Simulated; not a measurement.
# AsF3: geometry

The task, for AsF3: geometry.

Program: an electronic-structure code. Level of theory: the levels named in each step. These are calculated values, not measurements.

**What was measured.**

Arsenic trifluoride is a pyramidal molecule of C₃ᵥ symmetry. The values below are for the gas and are taken from reference works.

The As–F bond length is given as 1.706 Å [8], as 1.710 Å from electron diffraction and microwave work [7], and, in an older value, as 1.712 ± 0.005 Å [9]. The F–As–F angle is given as 95.8° [5], 95.9°, again from electron diffraction and microwave work [7], and 96.2° [6]. These values span 0.006 Å and 0.4°. A rotational constant of 0.1961011 cm⁻¹ is listed [10]; its size matches B, for rotation about an axis perpendicular to the threefold axis. Arsenic and fluorine each have a single stable isotope, so it refers to one isotopologue.

The vibrational frequencies are 738.5 cm⁻¹ for the symmetric stretch ν₁ (A₁), 336.8 cm⁻¹ for the symmetric bend ν₂ (A₁), 698.8 cm⁻¹ for the degenerate stretch ν₃ (E) and 262.0 cm⁻¹ for the degenerate bend ν₄ (E) [4]. Anharmonicity places observed stretching fundamentals below the harmonic frequencies, here by roughly 1%, which is far more than the last quoted digit.

The electric dipole moment is 2.59 ± 0.05 D [3]. In the ultraviolet photoelectron spectrum the first band, assigned to ionisation from an a₁ orbital, has a vertical energy of 13.00 eV [11].

The enthalpy of formation of the gas from the elements is −187.80 kcal/mol at 298 K and −186.82 kcal/mol at 0 K [2]. An older compilation gives −218.3 kcal/mol at 25 °C [1]; this is about 30 kcal/mol more negative than the usual value, near −188 kcal/mol, and is doubtful. Zero-point energy is greater in the molecule than in the elements from which it forms, so a static reaction energy should be more negative than the 0 K enthalpy, by roughly 2 kcal/mol.

Sources

[1] a printed reference work, on standard heats of formation of inorganic compounds
[2] a printed reference work, on standard thermochemical data for arsenic and barium compounds
[3] a printed reference work, on gas-phase electric dipole moments of inorganic molecules
[4] a printed reference work, on vibrational frequencies of pyramidal inorganic molecules and ions
[5] a printed reference work, on bond angles and electron pair repulsion in molecules
[6] a printed reference work, on shapes of AB3 molecules and bond angles
[7] a printed reference work, on gas-phase structures of small inorganic molecules
[8] a printed reference work, on bond lengths and angles of gas-phase molecules
[9] a printed reference work, on bonding and structure of organoarsenic and organoantimony compounds
[10] a printed reference work, on rotational constants and geometries of four-atomic molecules
[11] a printed reference work, on ultraviolet photoelectron ionization energies of small molecules

The values used for the comparison:

From a printed reference work, data compilation, for the gas of AsF3: rotational constant 0.196101 cm⁻¹.

NIST CCCBDB Release 22 (SRD 101), experimental dipoles reports, for the gas of AsF3: dipole moment 2.59 D.

How close the calculation comes is told below.

### 1 Starting point

Bond lengths: F1–As2 1.720 Å, As2–F3 1.720 Å, As2–F4 1.720 Å. Angles: F1–As2–F3 92.9°, F1–As2–F4 92.9°, F3–As2–F4 92.9°.

Coordinates:

```xyz
4

F    -0.8189   -1.1811   -0.5400
As   -0.0007   -0.0013    0.4071
F     1.4352   -0.1173   -0.5326
F    -0.6131    1.3030   -0.5327
```

### 2 A rough first relaxation, PBE-D4/def2-SVP

This run stands in another session on the same molecule. It ended at:

```xyz
4

F    -0.8579   -1.2374   -0.5272
As   -0.0007   -0.0011    0.3679
F     1.5034   -0.1231   -0.5195
F    -0.6424    1.3648   -0.5194
```

### 3 Relaxation, B2PLYP/def2-TZVPP

Contents of input.yaml:

```yaml
crystal:
  periodic: [false, false, false]
  atoms:
    - { symbol: F, position_ang: [-0.85793287, -1.23743967, -0.52722754] }
    - { symbol: As, position_ang: [-0.00069355, -0.00109291, 0.36787524] }
    - { symbol: F, position_ang: [1.50341166, -0.1230597, -0.51945645] }
    - { symbol: F, position_ang: [-0.64235525, 1.36476229, -0.51944124] }
basis:
  gaussian: { orbitals: def2-TZVPP }
hamiltonian:
  xc: { name: B2PLYP }
relax:
  f_tol: 0.002
  max_steps: 150
```

On the command line:

```bash
> dft run input.yaml --threads 4 --pin off --max-ram 10240MiB --backend cpu --events-out ev --progress --plain --runs-dir out
```

Output:

```text
Warning: RAYON_NUM_THREADS=4 ignored (pool sized by the plan → 4); use --threads N
The last accepted step is kept in <dir> (removed where the run ends without a failure and the disk answers)
Engine: dft, x86_64-unknown-linux-gnu
Functional definition: B2PLYP
  parameter a = 0.53
  parameter c = 0.27
  exchange = (1 - a)*b88_x + a*exact_x
  correlation = (1 - c)*lyp_c + c*(mp2_os + mp2_ss)
1006 factors; integrals over basis functions are off by at most 3.3e-4 eV
mean field evaluation 1: about -68970.2345 eV, gradient 5.4e1 eV
mean field evaluation 2: about -68970.3331 eV, gradient 5.5e1 eV
mean field evaluation 4: about -68974.7626 eV, gradient 1.5e0 eV
mean field evaluation 8: about -68974.7857 eV, gradient 1.8e-1 eV
mean field evaluation 16: about -68974.7858 eV, gradient 2.1e-5 eV
mean field -68974.78576615 eV, -2534.7766241171 hartree, gradient 4.1e-6 eV, S^2 0.000000; 0 other end points of the search recorded, 0 dependent functions left out
12 core orbitals not correlated: weight in the atoms' cores, before any rotation towards them, 1.000 or more for the frozen orbitals, at most 0.000 for the correlated occupied ones
reference -68974.78586279 eV, -2534.7766276685 hartree; 18, 18 occupied and 111, 111 virtual orbitals, 1006 factors
second order -33.05833710 eV of doubles, -0.00000000 eV of singles
the calculation of the forces begins
relax step   1: F+E_penalty+E_count = -68983.71151717 eV  Δ(F+E_penalty+E_count) = +0.000e0 eV  max|allowed force component| = 1.137e0 eV/Å  Δτ_max = 0.0000 Å  (39 SCF iters, accepted)
these checks for a lower state are left out or cut short: starts, cluster_reference, orbital_swaps, neighbouring_geometries, increment
1006 factors; integrals over basis functions are off by at most 3.3e-4 eV
mean field -68974.84412669 eV, -2534.7787688275 hartree, gradient 1.8e-6 eV, S^2 0.000000; 0 other end points of the search recorded, 0 dependent functions left out
12 core orbitals not correlated: weight in the atoms' cores, before any rotation towards them, 1.000 or more for the frozen orbitals, at most 0.000 for the correlated occupied ones
reference -68974.84422315 eV, -2534.7787723720 hartree; 18, 18 occupied and 111, 111 virtual orbitals, 1006 factors
second order -32.95288169 eV of doubles, -0.00000000 eV of singles
the calculation of the forces begins
relax step   2: F+E_penalty+E_count = -68983.74140475 eV  Δ(F+E_penalty+E_count) = -2.989e-2 eV  max|allowed force component| = 6.358e-1 eV/Å  Δτ_max = 0.0190 Å  (48 SCF iters, accepted)
these checks for a lower state are left out or cut short: starts, cluster_reference, orbital_swaps, neighbouring_geometries, increment
1006 factors; integrals over basis functions are off by at most 3.2e-4 eV
mean field evaluation 32: about -68974.7000 eV, gradient 2.3e0 eV
mean field -68974.87475946 eV, -2534.7798945607 hartree, gradient 1.8e-6 eV, S^2 0.000000; 0 other end points of the search recorded, 0 dependent functions left out
12 core orbitals not correlated: weight in the atoms' cores, before any rotation towards them, 1.000 or more for the frozen orbitals, at most 0.000 for the correlated occupied ones
reference -68974.87485574 eV, -2534.7798980990 hartree; 18, 18 occupied and 111, 111 virtual orbitals, 1006 factors
second order -32.86196509 eV of doubles, -0.00000000 eV of singles
the calculation of the forces begins
relax step   3: F+E_penalty+E_count = -68983.74749003 eV  Δ(F+E_penalty+E_count) = -6.085e-3 eV  max|allowed force component| = 3.249e-1 eV/Å  Δτ_max = 0.0173 Å  (48 SCF iters, accepted)
these checks for a lower state are left out or cut short: starts, cluster_reference, orbital_swaps, neighbouring_geometries, increment
1006 factors; integrals over basis functions are off by at most 3.2e-4 eV
mean field -68974.87644870 eV, -2534.7799566393 hartree, gradient 1.8e-6 eV, S^2 0.000000; 0 other end points of the search recorded, 0 dependent functions left out
12 core orbitals not correlated: weight in the atoms' cores, before any rotation towards them, 1.000 or more for the frozen orbitals, at most 0.000 for the correlated occupied ones
reference -68974.87654499 eV, -2534.7799601777 hartree; 18, 18 occupied and 111, 111 virtual orbitals, 1006 factors
second order -32.86480287 eV of doubles, -0.00000000 eV of singles
the calculation of the forces begins
relax step   4: F+E_penalty+E_count = -68983.74994548 eV  Δ(F+E_penalty+E_count) = -2.455e-3 eV  max|allowed force component| = 2.575e-3 eV/Å  Δτ_max = 0.0116 Å  (49 SCF iters, accepted)
these checks for a lower state are left out or cut short: starts, cluster_reference, orbital_swaps, neighbouring_geometries, increment
1006 factors; integrals over basis functions are off by at most 3.2e-4 eV
mean field -68974.87632818 eV, -2534.7799522102 hartree, gradient 1.8e-6 eV, S^2 0.000000; 0 other end points of the search recorded, 0 dependent functions left out
12 core orbitals not correlated: weight in the atoms' cores, before any rotation towards them, 1.000 or more for the frozen orbitals, at most 0.000 for the correlated occupied ones
reference -68974.87642446 eV, -2534.7799557486 hartree; 18, 18 occupied and 111, 111 virtual orbitals, 1006 factors
second order -32.86525003 eV of doubles, -0.00000000 eV of singles
the calculation of the forces begins
mean field evaluation 64: about -68974.8763 eV, gradient 1.8e-6 eV
relax step   5: F+E_penalty+E_count = -68983.74994569 eV  Δ(F+E_penalty+E_count) = -2.103e-7 eV  max|allowed force component| = 4.091e-5 eV/Å  Δτ_max = 0.0001 Å  (49 SCF iters, accepted)
1006 factors; integrals over basis functions are off by at most 3.2e-4 eV
mean field -68974.87632818 eV, -2534.7799522102 hartree, gradient 1.8e-6 eV, S^2 0.000000; 1 other end points of the search recorded, 0 dependent functions left out
12 core orbitals not correlated: weight in the atoms' cores, before any rotation towards them, 1.000 or more for the frozen orbitals, at most 0.000 for the correlated occupied ones
reference -68974.87642446 eV, -2534.7799557486 hartree; 18, 18 occupied and 111, 111 virtual orbitals, 1006 factors
second order -32.86525003 eV of doubles, -0.00000000 eV of singles
the calculation of the forces begins
Total energy: -68983.75004197 eV, -2535.1060551773 hartree
Atom 0 at    -0.840535    -1.212333    -0.525654 Å, force     0.000022     0.000032     0.000008 eV/Å
Atom 1 at    -0.000689    -0.001084     0.363474 Å, force     0.000001     0.000001    -0.000026 eV/Å
Atom 2 at     1.472970    -0.120534    -0.518043 Å, force    -0.000041     0.000004     0.000009 eV/Å
Atom 3 at    -0.629316     1.337121    -0.518028 Å, force     0.000018    -0.000037     0.000009 eV/Å
Dipole moment:    -0.001026    -0.001486     0.525184 e Å
```

Run time: 31 s. Hardware: 4 threads of Intel Xeon Platinum 8259CL at 2.50GHz (Skylake/Cascade Lake), shared host; peak memory 0.51 GiB.

Step by step:

```csv
step,energy from step 1 (eV),largest force component (eV/Å)
1,0.0000,1.1372
2,-0.0299,0.6358
3,-0.0360,0.3249
4,-0.0384,0.0026
5,-0.0384,0.0000
```

Step 1 is the start.

Before: Bond lengths: F1–As2 1.751 Å, As2–F3 1.751 Å, As2–F4 1.751 Å. Angles: F1–As2–F3 96.5°, F1–As2–F4 96.5°, F3–As2–F4 96.5°.

After: Bond lengths: F1–As2 1.721 Å, As2–F3 1.721 Å, As2–F4 1.721 Å. Angles: F1–As2–F3 96.0°, F1–As2–F4 96.0°, F3–As2–F4 96.0°.

### 4 Geometries side by side

| level | F1–As2 (Å) | As2–F3 (Å) | As2–F4 (Å) | rotational constants (MHz) | dipole (D) | CPU time |
| --- | --- | --- | --- | --- | --- | --- |
| B2PLYP/def2-TZVPP | 1.7213 | 1.7213 | 1.7213 | 5778.1, 5778, 4064.7 | 2.52 | 1.7 min |

Constants are for the commonest isotopes at the equilibrium geometry; times are CPU times of the relaxations.

### 5 What came out

```
                   quantity    value
F1–As2 at B2PLYP/def2-TZVPP  1.721 Å
As2–F3 at B2PLYP/def2-TZVPP  1.721 Å
As2–F4 at B2PLYP/def2-TZVPP  1.721 Å
```

In words: The geometry at B2PLYP/def2-TZVPP gives a rotational constant B of 0.19273 cm⁻¹ for the commonest isotopes; measured is 0.196101 cm⁻¹ (a printed reference work, data compilation), a miss of -1.7 %. Ground-state constants hold zero-point motion. Against the measured dipole moment of AsF3, 2.59 D (NIST CCCBDB Release 22 (SRD 101), experimental dipoles), the calculated 2.52 D is off by -2.6 %. That is B2PLYP/def2-TZVPP.
